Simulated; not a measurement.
# HgTe (F-43m): the volume at zero pressure

Where does the pressure of HgTe (F-43m) vanish? Each run's pressure sets the next volume.

Method: DFT PBE, scalar-relativistic, plane waves, PAW.

The runs add the D3(BJ) dispersion term to the functional named.

**Measured values to compare with.**

All values refer to zinc-blende HgTe, a semimetal with inverted band order.

Terahertz cyclotron resonance, measured in transmission at 40 K on epitaxial films between $\mathrm{Cd_{0.6}Hg_{0.4}Te}$ layers, gives masses of surface states, not of bulk band edges. For the bottom surface they are $0.043\,m_0$ in a partially relaxed 200 nm (013) film, $0.038\,m_0$ in a fully strained 80 nm (013) film and $0.030\,m_0$ in a fully strained 80 nm (001) film [1]. The top surface of the 200 nm film gives $0.031\,m_0$ [1]. Because the mass of a linearly dispersing state grows with the Fermi energy, differing carrier densities may explain part of this spread.

Magnetotransport and capacitance at 0.2 K on a 200 nm (013) film, strained to about 60% of full matching with CdTe, lead to an indirect bulk gap of about 3 meV, a rough estimate scaled from the gap of fully strained films [5]. This gap is a product of strain; unstrained cubic HgTe has none, since the $\Gamma_8$ states are degenerate at the zone centre.

Angle-resolved photoemission on a strained (001) film on CdTe places the conduction-band bottom about 50 meV below the Fermi level at room temperature, whereas at 40 K the band is not seen below that level [4]. The energy is therefore a band position relative to a temperature-dependent Fermi level, not a gap. The Hg $5d_{5/2}$ level has a total width of about 1 eV, which the source, supported by theory, takes as evidence of marked $p$–$d$ hybridization [4].

For the band edges at $\Gamma$, experimental values quoted from earlier work are $E(\Gamma_6)-E(\Gamma_8)=-0.29$ and $-0.30$ eV, and a spin-orbit splitting $E(\Gamma_8)-E(\Gamma_7)=0.91$ eV [2], [3]. This splitting is smaller than the value of roughly 1.1 eV that is common in band models. Warming raises $\Gamma_6$ relative to $\Gamma_8$, so the inversion weakens with temperature and a static calculation is best compared with low-temperature data.

Raman spectroscopy, also quoted from earlier work, puts the zone-centre transverse optical mode at $116\ \mathrm{cm^{-1}}$ [2], [3]. The quoted experimental elastic constants are $C_{11}=59.7$, $C_{12}=41.5$ and $C_{44}=22.6$ GPa [2], [3]; the first two lie above the commonly tabulated room-temperature values of roughly 54 and 37 GPa.

Thermopower measurements at 290 K on an n-type sintered polycrystal with $3.5\times10^{17}$ carriers per $\mathrm{cm^3}$ give $-136\ \mathrm{\mu V/K}$, against $-91\ \mathrm{\mu V/K}$ quoted for a p-type sample [2], [3]. Before annealing, the sintered disk had a density of $7.98\pm0.17\ \mathrm{g/cm^3}$, slightly below the fully dense value [2], [3]; it is not a precise test of the cell volume.

Sources

[1] "Cyclotron resonance induced photogalvanic effect in surface states of 200 nm thick strained HgTe films" (2019, arXiv:1902.02972)
[2] "Semi-metals as potential thermoelectric materials: case of HgTe" (2018, arXiv:1801.04324)
[3] "Semi-metals as potential thermoelectric materials" (2018, doi:10.1038/s41598-018-28043-3)
[4] "Topological band inversion in HgTe(001): surface and bulk signatures from photoemission" (2022, arXiv:2212.05425)
[5] "Topological surface states in thick partially relaxed HgTe film" (2018, arXiv:1811.03385)

The values used for the comparison:

From a printed reference work, data compilation, for a bulk crystal of HgTe at 300 K: lattice constant a 6.4623 Å.

How close the calculation comes is told below.

### 1 The system as given

It takes space group F-43m (No. 216, cubic). The conventional cell has a = 6.429 Å, b = 6.429 Å, c = 6.429 Å, α = 90.00°, β = 90.00°, γ = 90.00°. Hg (site symmetry -43m) is surrounded by 4 Te at 2.78 Å. Te (site symmetry -43m) is surrounded by 4 Hg at 2.78 Å.

As a file:

```
CELL_PARAMETERS angstrom
0.00000 3.21450 3.21450
3.21450 0.00000 3.21450
3.21450 3.21450 0.00000
ATOMIC_POSITIONS crystal
Hg 0.00000 0.00000 0.00000
Te 0.25000 0.25000 0.25000
```

### 2 First run, at the start cell

The input, input.yaml:

```yaml
crystal:
  lattice:
    - [0.0, 3.2145, 3.2145]
    - [3.2145, 0.0, 3.2145]
    - [3.2145, 3.2145, 0.0]
  atoms:
    - { symbol: Hg, position: [0.0, 0.0, 0.0] }
    - { symbol: Te, position: [0.25, 0.25, 0.25] }
basis:
  ecutwfc: 420
  ecutrho_ratio: 4
kpoints:
  mp_grid: { grid: [10, 10, 10] }
hamiltonian:
  xc: pbe
  dispersion: d3bj
scf:
  occupations: { method: gaussian, width: 0.05 }
output:
  forces: true
  stress: true
  eigenvalues: true
```

Command:

```console
> dft run input.yaml --threads 1 --pin off --max-ram 2560MiB --backend cpu --events-out ev --progress --plain --runs-dir out
```

What it wrote, shortened:

```text
Warning: RAYON_NUM_THREADS=1 ignored (pool sized by the plan → 1); use --threads N
[...]
Pseudopotentials: kind: paw
Pseudopotential: Hg, paw, valence charge 20, recommended cutoff 420 eV (normal), Hg.paw
Pseudopotential: Te, paw, valence charge 16, recommended cutoff 420 eV (normal), Te.paw
Functional definition: PBE
[...]
Crystal: 2 atoms, lattice volume = 66.431 Å³
Basis set: ecut = 420 eV, 1291 PW (Γ), exchange–correlation on 64×64×64 points (8 copies of the dense FFT grid, shifted against one another)
Bands: 22, of which v1, the nominal top of the filled ones, is band 18 counted from 1 (17 counted from 0)
Symmetry: 24 space group operations
Space group: F-43m (ITA 216), of the structure as read, at distance tolerance 4.1e-5 Å
k-points: 47 of 1000 (time reversal used)
[...]
SCF iter   1: F=—  HF=-20794.393093 eV  |F-HF|=—  |Δ(HF+E_count)|=         —  Δρ=1.20e-3  dr2=2.02e-3  ethr=1.77e-3  ⟨swp⟩=6.1  Hψ=4932  notcnv=0
[...]
SCF iter   6: F=-20794.393012 eV  HF=-20794.393012 eV  |F-HF|=1.29e-8  |Δ(HF+E_count)|=   7.60e-7  Δρ=2.29e-6  dr2=3.64e-9  ethr=2.78e-10  ⟨swp⟩=6.9  Hψ=4526  notcnv=0
[...]
SCF converged after 6 iterations
Free energy (F): -20794.393012 eV
[...]
E sigma→0 (E₀):  -20794.392973 eV
Entropy (-TS):   -0.000077 eV (-0.039 meV/atom)
Fermi energy:    9.018260 eV
[...]
--- Forces (eV/Å), atoms counted from 1 ---
  atom   1  Hg     0.00000000     0.00000000     0.00000000
  atom   2  Te    -0.00000000     0.00000000    -0.00000000
[...]
--- Stress (GPa, compression-positive) ---
        2.474171      -0.000000      -0.000000
       -0.000000       2.474171       0.000000
       -0.000000       0.000000       2.474171
  P = ⅓ Tr σ = 2.4742 GPa (24.742 kbar)
--- Band table (eV; the first three rows and the last of 47) ---
  k-point 0: bands = ["-105.9678", "-54.4258", "-54.4258", "-54.4258", "-27.7827", "-27.7827", "-27.7827", "-27.7740", "-27.7740", "-3.1014", "1.5569", "1.5569", "1.5569", "2.1074", "2.1074", "8.3243", "9.0030", "9.0030", "9.0030", "13.2212", "13.2212", "13.2212"]
[...]
```

Run time: 4.4 s. Hardware: 1 thread of Intel Xeon Platinum 8375C at 2.90GHz (Ice Lake), shared host; peak memory 0.45 GiB.

In short: volume 33.215 Å³/atom, pressure 2.47 GPa, a metal on this mesh.

### 3 Next volume, run 2

input.yaml: that of step 2 with these lines changed.

```diff
@@ -2,5 +2,5 @@
   lattice:
-    - [0.0, 3.2145, 3.2145]
-    - [3.2145, 0.0, 3.2145]
-    - [3.2145, 3.2145, 0.0]
+    - [0.0, 3.2320775382, 3.2320775382]
+    - [3.2320775382, 0.0, 3.2320775382]
+    - [3.2320775382, 3.2320775382, 0.0]
   atoms:
```

Command:

```console
> dft run input.yaml --threads 1 --pin off --max-ram 2560MiB --backend cpu --events-out ev --progress --plain --runs-dir out
```

What it wrote, shortened:

```text
Warning: RAYON_NUM_THREADS=1 ignored (pool sized by the plan → 1); use --threads N
[...]
Pseudopotentials: kind: paw
Pseudopotential: Hg, paw, valence charge 20, recommended cutoff 420 eV (normal), Hg.paw
Pseudopotential: Te, paw, valence charge 16, recommended cutoff 420 eV (normal), Te.paw
Functional definition: PBE
[...]
Crystal: 2 atoms, lattice volume = 67.527 Å³
Basis set: ecut = 420 eV, 1363 PW (Γ), exchange–correlation on 64×64×64 points (8 copies of the dense FFT grid, shifted against one another)
Bands: 22, of which v1, the nominal top of the filled ones, is band 18 counted from 1 (17 counted from 0)
Symmetry: 24 space group operations
Space group: F-43m (ITA 216), of the structure as read, at distance tolerance 4.1e-5 Å
k-points: 47 of 1000 (time reversal used)
[...]
SCF iter   1: F=—  HF=-20794.407129 eV  |F-HF|=—  |Δ(HF+E_count)|=         —  Δρ=1.21e-3  dr2=2.13e-3  ethr=1.77e-3  ⟨swp⟩=6.1  Hψ=4918  notcnv=0
[...]
SCF iter   6: F=-20794.407086 eV  HF=-20794.407086 eV  |F-HF|=6.15e-8  |Δ(HF+E_count)|=   1.56e-6  Δρ=4.71e-6  dr2=1.55e-8  ethr=2.78e-10  ⟨swp⟩=7.1  Hψ=4740  notcnv=0
[...]
SCF converged after 6 iterations
Free energy (F): -20794.407086 eV
[...]
E sigma→0 (E₀):  -20794.407048 eV
Entropy (-TS):   -0.000078 eV (-0.039 meV/atom)
Fermi energy:    8.750213 eV
[...]
--- Forces (eV/Å), atoms counted from 1 ---
  atom   1  Hg     0.00000000    -0.00000000     0.00000000
  atom   2  Te    -0.00000000     0.00000000     0.00000000
[...]
--- Stress (GPa, compression-positive) ---
        1.652682       0.000000      -0.000000
       -0.000000       1.652682       0.000000
       -0.000000       0.000000       1.652682
  P = ⅓ Tr σ = 1.6527 GPa (16.527 kbar)
--- Band table (eV; the first three rows and the last of 47) ---
  k-point 0: bands = ["-106.1642", "-54.6218", "-54.6218", "-54.6218", "-27.9988", "-27.9988", "-27.9988", "-27.9908", "-27.9908", "-3.2494", "1.3864", "1.3864", "1.3864", "1.9167", "1.9167", "8.0164", "8.7349", "8.7349", "8.7349", "12.9832", "12.9832", "12.9832"]
[...]
```

Run time: 4.7 s. Hardware: 1 thread of Intel Xeon Platinum 8375C at 2.90GHz (Ice Lake), shared host; peak memory 0.45 GiB.

Result: volume 33.763 Å³/atom, pressure 1.65 GPa, a metal on this mesh.

### 4 Volume adjusted, run 3

input.yaml: that of step 3 with these lines changed.

```diff
@@ -2,5 +2,5 @@
   lattice:
-    - [0.0, 3.2320775382, 3.2320775382]
-    - [3.2320775382, 0.0, 3.2320775382]
-    - [3.2320775382, 3.2320775382, 0.0]
+    - [0.0, 3.2722782168, 3.2722782168]
+    - [3.2722782168, 0.0, 3.2722782168]
+    - [3.2722782168, 3.2722782168, 0.0]
   atoms:
```

Command:

```console
> dft run input.yaml --threads 1 --pin off --max-ram 2560MiB --backend cpu --events-out ev --progress --plain --runs-dir out
```

What it wrote, shortened:

```text
Warning: RAYON_NUM_THREADS=1 ignored (pool sized by the plan → 1); use --threads N
[...]
Pseudopotentials: kind: paw
Pseudopotential: Hg, paw, valence charge 20, recommended cutoff 420 eV (normal), Hg.paw
Pseudopotential: Te, paw, valence charge 16, recommended cutoff 420 eV (normal), Te.paw
Functional definition: PBE
[...]
Crystal: 2 atoms, lattice volume = 70.078 Å³
Basis set: ecut = 420 eV, 1363 PW (Γ), exchange–correlation on 64×64×64 points (8 copies of the dense FFT grid, shifted against one another)
Bands: 22, of which v1, the nominal top of the filled ones, is band 18 counted from 1 (17 counted from 0)
Symmetry: 24 space group operations
Space group: F-43m (ITA 216), of the structure as read, at distance tolerance 4.1e-5 Å
k-points: 47 of 1000 (time reversal used)
[...]
SCF iter   1: F=—  HF=-20794.419885 eV  |F-HF|=—  |Δ(HF+E_count)|=         —  Δρ=1.21e-3  dr2=2.31e-3  ethr=1.77e-3  ⟨swp⟩=6.1  Hψ=4911  notcnv=0
[...]
SCF iter   6: F=-20794.419930 eV  HF=-20794.419930 eV  |F-HF|=5.37e-8  |Δ(HF+E_count)|=   1.68e-6  Δρ=3.60e-6  dr2=1.01e-8  ethr=2.78e-10  ⟨swp⟩=7.1  Hψ=4738  notcnv=0
[...]
SCF converged after 6 iterations
Free energy (F): -20794.419930 eV
[...]
E sigma→0 (E₀):  -20794.419890 eV
Entropy (-TS):   -0.000078 eV (-0.039 meV/atom)
Fermi energy:    8.161206 eV
[...]
--- Forces (eV/Å), atoms counted from 1 ---
  atom   1  Hg     0.00000000     0.00000000    -0.00000000
  atom   2  Te    -0.00000000     0.00000000     0.00000000
[...]
--- Stress (GPa, compression-positive) ---
        0.020999      -0.000000      -0.000000
       -0.000000       0.020999       0.000000
       -0.000000       0.000000       0.020999
  P = ⅓ Tr σ = 0.0210 GPa (0.210 kbar)
--- Band table (eV; the first three rows and the last of 47) ---
  k-point 0: bands = ["-106.5995", "-55.0564", "-55.0564", "-55.0564", "-28.4767", "-28.4767", "-28.4767", "-28.4701", "-28.4701", "-3.5789", "1.0070", "1.0070", "1.0070", "1.4933", "1.4933", "7.3398", "8.1458", "8.1458", "8.1458", "12.4582", "12.4582", "12.4582"]
[...]
```

Run time: 4.4 s. Hardware: 1 thread of Intel Xeon Platinum 8375C at 2.90GHz (Ice Lake), shared host; peak memory 0.45 GiB.

Read off: volume 35.039 Å³/atom, pressure 0.02 GPa, a metal on this mesh.

### 5 The runs together

| run | functional | volume (Å³/atom) | pressure (GPa) | energy from the first of its functional (meV/atom) | k mesh |
| --- | --- | --- | --- | --- | --- |
| 1 | PBE | 33.215 | 2.47 | 0.0 | 10×10×10 |
| 2 | PBE | 33.763 | 1.65 | -7.0 | 10×10×10 |
| 3 | PBE | 35.039 | 0.02 | -13.5 | 10×10×10 |

### 6 What came out

| quantity | value |
| --- | --- |
| volume | 35.039 Å³/atom |
| pressure | 0.02 GPa |
| conventional cell | a = 6.545 Å, b = 6.545 Å, c = 6.545 Å, α = 90.00°, β = 90.00°, γ = 90.00° |
| gap on the mesh | none (metal) |

In words: The volume went from 33.22 to 35.04 Å³/atom (+5.5 %), where 0.02 GPa is left. Measured lattice constant a of HgTe: 6.4623 Å (300 K; a printed reference work, data compilation). This calculation gives 6.545 Å (+1.3 %). The calculation has no thermal expansion or zero-point motion. Spin–orbit coupling is left out, though the cell holds Hg.
